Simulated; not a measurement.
# NF₃: one molecule under many settings, part 2 of 2

Gaussian basis; the settings change from run to run.

### 6 wPBEh/ANO-RCC-VTZP

Set apart from the defaults: unrestricted orbitals.

Input file in.yaml:

```yaml
crystal:
  periodic: [false, false, false]
  atoms:
    - {symbol: F, position_ang: [0.613975, 0.000347, 1.066864]}
    - {symbol: N, position_ang: [0.353412, -0.074142, -0.266228]}
    - {symbol: F, position_ang: [-0.636257, -1.006438, -0.312227]}
    - {symbol: F, position_ang: [-0.331130, 1.080243, -0.488409]}
basis:
  gaussian: {orbitals: ANO-RCC-VTZP}
magnetization: {spin_polarized: true, initial_magnetization: 0}
hamiltonian: {xc: {name: wPBEh}}
output: {forces: true}
```

The run is started by

```console
dft run in.yaml --threads 4 --pin off --events-out ev --progress --plain --max-ram 10444MiB
```

The program printed, shortened:

```text
Functional definition: wPBEh
  name "wPBEh"
  cite "Heyd, Scuseria & Ernzerhof, J. Chem. Phys. 118, 8207 (2003) doi:10.1063/1.1564060"
  cite "Krukau, Vydrov, Izmaylov & Scuseria, J. Chem. Phys. 125, 224106 (2006) doi:10.1063/1.2404663"
  cite "Heyd & Scuseria, J. Chem. Phys. 120, 7274 (2004) doi:10.1063/1.1668634"
  cite "Ernzerhof & Perdew, J. Chem. Phys. 109, 3313 (1998) doi:10.1063/1.476928"
  cite "Perdew, Burke & Ernzerhof, Phys. Rev. Lett. 77, 3865 (1996) doi:10.1103/PhysRevLett.77.3865"
  parent pbe
[...]
880 factors; their error is unknown
47 factors; integrals over basis functions are off by at most 6.4e-6 eV
[...]
mean field -9639.51662157 eV, -354.2457019436 hartree, gradient 2.2e-5 eV, S^2 0.000000; 0 other end points of the search recorded, 0 dependent functions left out
[...]
reference -9639.51667442 eV, -354.2457038858 hartree; 17, 17 occupied and 103, 103 virtual orbitals, 880 factors
Total energy: -9639.51667442 eV, -354.2457038858 hartree
Relativity: scalar
Atom 0 at     0.613975     0.000347     1.066864 Å, force     0.010308     0.003322     0.060879 eV/Å
Atom 1 at     0.353412    -0.074142    -0.266228 Å, force     0.066470    -0.014848    -0.050917 eV/Å
Atom 2 at    -0.636257    -1.006438    -0.312227 Å, force    -0.044723    -0.040913    -0.000779 eV/Å
Atom 3 at    -0.331130     1.080243    -0.488409 Å, force    -0.032055     0.052438    -0.009183 eV/Å
Dipole moment:     0.028467    -0.005917    -0.021402 e Å
```

Wall time 1.8 s (4 threads of Intel Xeon Platinum 8488C, shared host).

Largest force 0.085 eV/Å, dipole 0.17 D, ⟨S²⟩ 0.000.

### 7 wB97M-V/def2-TZVP

Options: finite nuclei, a point charge of 0.50 e beside it.

in.yaml: that of step 6 with these lines changed.

```diff
@@ -8,5 +8,4 @@
 basis:
-  gaussian: {orbitals: ANO-RCC-VTZP}
-magnetization: {spin_polarized: true, initial_magnetization: 0}
-hamiltonian: {xc: {name: wPBEh}}
+  gaussian: {orbitals: def2-TZVP, nuclear_model: gaussian, point_charges: [{charge: 0.50, position_ang: [5.242, -0.073, -0.464]}]}
+hamiltonian: {xc: {name: wB97M-V}}
 output: {forces: true}
```

Same command.

The program printed, shortened:

```text
Functional definition: wB97M-V
  name "wB97M-V"
  cite "Mardirossian & Head-Gordon, J. Chem. Phys. 144, 214110 (2016) doi:10.1063/1.4952647"
  cite "Becke, J. Chem. Phys. 107, 8554 (1997) doi:10.1063/1.475007"
  cite "Vydrov & Van Voorhis, J. Chem. Phys. 133, 244103 (2010) doi:10.1063/1.3521275"
  # Of w^i u^j: cxij and so on, Table III.
[...]
  gx(w, u) = 1 - cx + cx01*u + cx10*w
  gss(w, u) = css00 + css04*u^4 + css10*w + css20*w^2 + css43*w^4*u^3
  gos(w, u) = cos00 + cos10*w + (cos20 + cos21*u)*w^2 + (cos60 + cos61*u)*w^6
[...]
      + integral(e_c_pw_mod_opposite_spin*gos(b97_w_opposite, b97_u_opposite)) + vv10(b, c)
623 factors; their error is unknown
111 factors; integrals over basis functions are off by at most 3.1e-6 eV
[...]
mean field -9637.31626508 eV, -354.1648403341 hartree, gradient 4.0e-5 eV, S^2 0.000000; 0 other end points of the search recorded, 0 dependent functions left out
[...]
reference -9637.31628284 eV, -354.1648409868 hartree; 17, 17 occupied and 107, 107 virtual orbitals, 623 factors
Total energy: -9637.31628284 eV, -354.1648409868 hartree
Atom 0 at     0.613975     0.000347     1.066864 Å, force     0.059291     0.020081     0.283922 eV/Å
Atom 1 at     0.353412    -0.074142    -0.266228 Å, force     0.006613    -0.067756    -0.267246 eV/Å
Atom 2 at    -0.636257    -1.006438    -0.312227 Å, force    -0.026450    -0.050661    -0.002831 eV/Å
Atom 3 at    -0.331130     1.080243    -0.488409 Å, force    -0.037754     0.098796    -0.014335 eV/Å
Dipole moment:    -0.011764    -0.005763    -0.021213 e Å
```

It took 1.3 s on 4 threads of Intel Xeon Platinum 8488C, shared host.

Largest force 0.291 eV/Å, dipole 0.12 D.

### 8 r2SCAN50/def2-TZVPP

This run has a point charge of 0.50 e beside it, D3(BJ) dispersion.

in.yaml: that of step 7 with these lines changed.

```diff
@@ -8,4 +8,4 @@
 basis:
-  gaussian: {orbitals: def2-TZVP, nuclear_model: gaussian, point_charges: [{charge: 0.50, position_ang: [5.242, -0.073, -0.464]}]}
-hamiltonian: {xc: {name: wB97M-V}}
+  gaussian: {orbitals: def2-TZVPP, point_charges: [{charge: 0.50, position_ang: [3.399, -0.235, 0.092]}]}
+hamiltonian: {xc: {name: r2SCAN50}, dispersion: d3bj}
 output: {forces: true}
```

The command is unchanged.

The program printed, shortened:

```text
Warning: the engine holds no damping parameters fitted to this dispersion correction and functional, so the run takes those fitted to r2scan50 beside the three-body term, which d3bj leaves out (hamiltonian.dispersion, under Limitations)
Functional definition: r2SCAN50
  name "r2SCAN50"
  cite "Bursch, Neugebauer, Ehlert & Grimme, J. Chem. Phys. 156, 134105 (2022) doi:10.1063/5.0086040"
  cite "Furness, Kaplan, Ning, Perdew & Sun, J. Phys. Chem. Lett. 11, 8208 (2020) doi:10.1021/acs.jpclett.0c02405"
  cite "Furness, Kaplan, Ning, Perdew & Sun, J. Phys. Chem. Lett. 11, 9248 (2020) doi:10.1021/acs.jpclett.0c03077"
  parent r2scan
[...]
694 factors; their error is unknown
[...]
mean field -9632.33785592 eV, -353.9818871719 hartree, gradient 1.6e-5 eV, S^2 0.000000; 0 other end points of the search recorded, 0 dependent functions left out
[...]
reference -9632.33785813 eV, -353.9818872532 hartree; 17, 17 occupied and 107, 107 virtual orbitals, 694 factors
Total energy: -9632.34684246 eV, -353.9822174211 hartree
Atom 0 at     0.613975     0.000347     1.066864 Å, force    -0.194324    -0.050047    -1.037139 eV/Å
Atom 1 at     0.353412    -0.074142    -0.266228 Å, force    -1.866143     0.287744     0.692503 eV/Å
Atom 2 at    -0.636257    -1.006438    -0.312227 Å, force     1.240487     1.117484     0.063799 eV/Å
Atom 3 at    -0.331130     1.080243    -0.488409 Å, force     0.841026    -1.353728     0.276786 eV/Å
Dipole moment:    -0.047321    -0.003518    -0.043631 e Å
```

Run time: 0.95 s. Hardware: 4 threads of Intel Xeon Platinum 8488C, shared host.

Largest force 2.011 eV/Å, dipole 0.31 D.

### 9 RPA/def2-SVP

Set apart from the defaults: charge -1, multiplicity 2, coordinates scaled by 1.25, a grid of angular degree 47.

Input file in.yaml:

```yaml
crystal:
  periodic: [false, false, false]
  atoms:
    - {symbol: F, position_ang: [0.767469, 0.000433, 1.333580]}
    - {symbol: N, position_ang: [0.441765, -0.092678, -0.332785]}
    - {symbol: F, position_ang: [-0.795321, -1.258047, -0.390284]}
    - {symbol: F, position_ang: [-0.413912, 1.350304, -0.610511]}
basis:
  gaussian: {orbitals: def2-SVP, final_grid: {core_spheres: 20, valence_spheres: 16, degree: 47}}
total_charge: -1
magnetization: {spin_polarized: true, initial_magnetization: 1}
hamiltonian: {xc: {name: HF}}
correlation: {method: rpa}
```

Same command.

The program printed, shortened:

```text
Functional definition: HF
  name "HF"
  cite "Fock, Z. Phys. 61, 126 (1930) doi:10.1007/BF01340294"
  parent pbe
[...]
528 factors; integrals over basis functions are off by at most 1.2e-3 eV
[...]
mean field -9583.04019184 eV, -352.1702314320 hartree, gradient 2.6e-6 eV, S^2 1.577828; 24 other end points of the search recorded, 0 dependent functions left out
4 core orbitals not correlated: weight in the atoms' cores, before any rotation towards them, 1.000 or more for the frozen orbitals, at most 0.000 for the correlated occupied ones
reference -9583.04019184 eV, -352.1702314320 hartree; 14, 13 occupied and 38, 39 virtual orbitals, 528 factors
Total energy: -9603.46547696 eV, -352.9208468154 hartree
```

Run time: 2 s. Hardware: 4 threads of Intel Xeon Platinum 8488C, shared host.

⟨S²⟩ 1.578. The spin excess of 0.83 shows a contaminated determinant.

### 10 rPW86-PBE/def2-TZVPD

This run has finite nuclei, D3(BJ) with three-body dispersion, high accuracy.

Input file in.yaml:

```yaml
crystal:
  periodic: [false, false, false]
  atoms:
    - {symbol: F, position_ang: [0.613975, 0.000347, 1.066864]}
    - {symbol: N, position_ang: [0.353412, -0.074142, -0.266228]}
    - {symbol: F, position_ang: [-0.636257, -1.006438, -0.312227]}
    - {symbol: F, position_ang: [-0.331130, 1.080243, -0.488409]}
basis:
  gaussian: {orbitals: def2-TZVPD, nuclear_model: gaussian}
hamiltonian: {xc: {name: rPW86-PBE}, dispersion: d3bjatm}
accuracy: high
output: {forces: true}
```

Same command.

The program printed, shortened:

```text
Functional definition: rPW86-PBE
  name "rPW86-PBE"
  cite "Murray, Lee & Langreth, J. Chem. Theory Comput. 5, 2754 (2009) doi:10.1021/ct900365q"
  cite "Perdew, Burke & Ernzerhof, Phys. Rev. Lett. 77, 3865 (1996) doi:10.1103/PhysRevLett.77.3865"
  parent pbe
[...]
2540 factors; integrals over basis functions are off by at most 3.8e-9 eV
[...]
mean field -9655.70055182 eV, -354.8404504104 hartree, gradient 1.7e-8 eV, S^2 0.000000; 0 other end points of the search recorded, 0 dependent functions left out
[...]
reference -9655.70056469 eV, -354.8404508834 hartree; 17, 17 occupied and 140, 140 virtual orbitals, 2540 factors
Total energy: -9655.73061720 eV, -354.8415552930 hartree
Atom 0 at     0.613975     0.000347     1.066864 Å, force     0.492695     0.082545     1.833990 eV/Å
Atom 1 at     0.353412    -0.074142    -0.266228 Å, force     1.685982    -0.354636    -1.271047 eV/Å
Atom 2 at    -0.636257    -1.006438    -0.312227 Å, force    -1.308791    -1.368112    -0.154211 eV/Å
Atom 3 at    -0.331130     1.080243    -0.488409 Å, force    -0.869886     1.640204    -0.408732 eV/Å
Dipole moment:     0.019416    -0.004016    -0.014583 e Å
```

Wall time 4.1 s (4 threads of Intel Xeon Platinum 8488C, shared host); peak memory 0.58 GiB.

Largest force 2.141 eV/Å, dipole 0.12 D.

### 11 The runs in one table

| level | charge | multiplicity | geometry | functions | energy (eV) | time |
| --- | --- | --- | --- | --- | --- | --- |
| wPBEh/6-31G | 0 | 1 | relaxed | 36 | -9623.859 | 0.3 s |
| wB97X/def2-TZVPD | 0 | 3 | shaken, point charge | 157 | -9630.492 | 7 s |
| revPBE0/6-31G | 0 | 1 | relaxed | 36 | -9627.552 | 0.2 s |
| B2GP-PLYP/x2c-TZVPPall | -1 | 2 | relaxed | 124 | -9636.675 | 22 s |
| wPBEh/ANO-RCC-VTZP | 0 | 1 | relaxed | 120 | -9639.517 | 1.8 s |
| wB97M-V/def2-TZVP | 0 | 1 | relaxed, point charge | 124 | -9637.316 | 1.3 s |
| r2SCAN50/def2-TZVPP | 0 | 1 | relaxed, point charge | 124 | -9632.347 | 0.95 s |
| RPA/def2-SVP | -1 | 2 | scaled | 56 | -9603.465 | 2 s |
| rPW86-PBE/def2-TZVPD | 0 | 1 | relaxed | 157 | -9655.731 | 4.1 s |

### 12 Summary of results

The summary covers parts 1 to 2.

```
                                         quantity                         value
                                             runs                             9
                                         quickest          revPBE0/6-31G, 0.2 s
                                          slowest  B2GP-PLYP/x2c-TZVPPall, 22 s
spread of total energies, same state and geometry                       31.9 eV
                  dipole, same state and geometry                0.08 to 0.17 D
```

What this shows: B2GP-PLYP/x2c-TZVPPall took 110 times as long as revPBE0/6-31G. The jobs differ in tasks and options as well as level. The totals spread over 32 eV; they can't be compared across methods or bases. At the PBE0-D4/def2-TZVP geometry and in the same state, runs without warnings or point charges leave forces up to 3.16 eV/Å (revPBE0/6-31G).
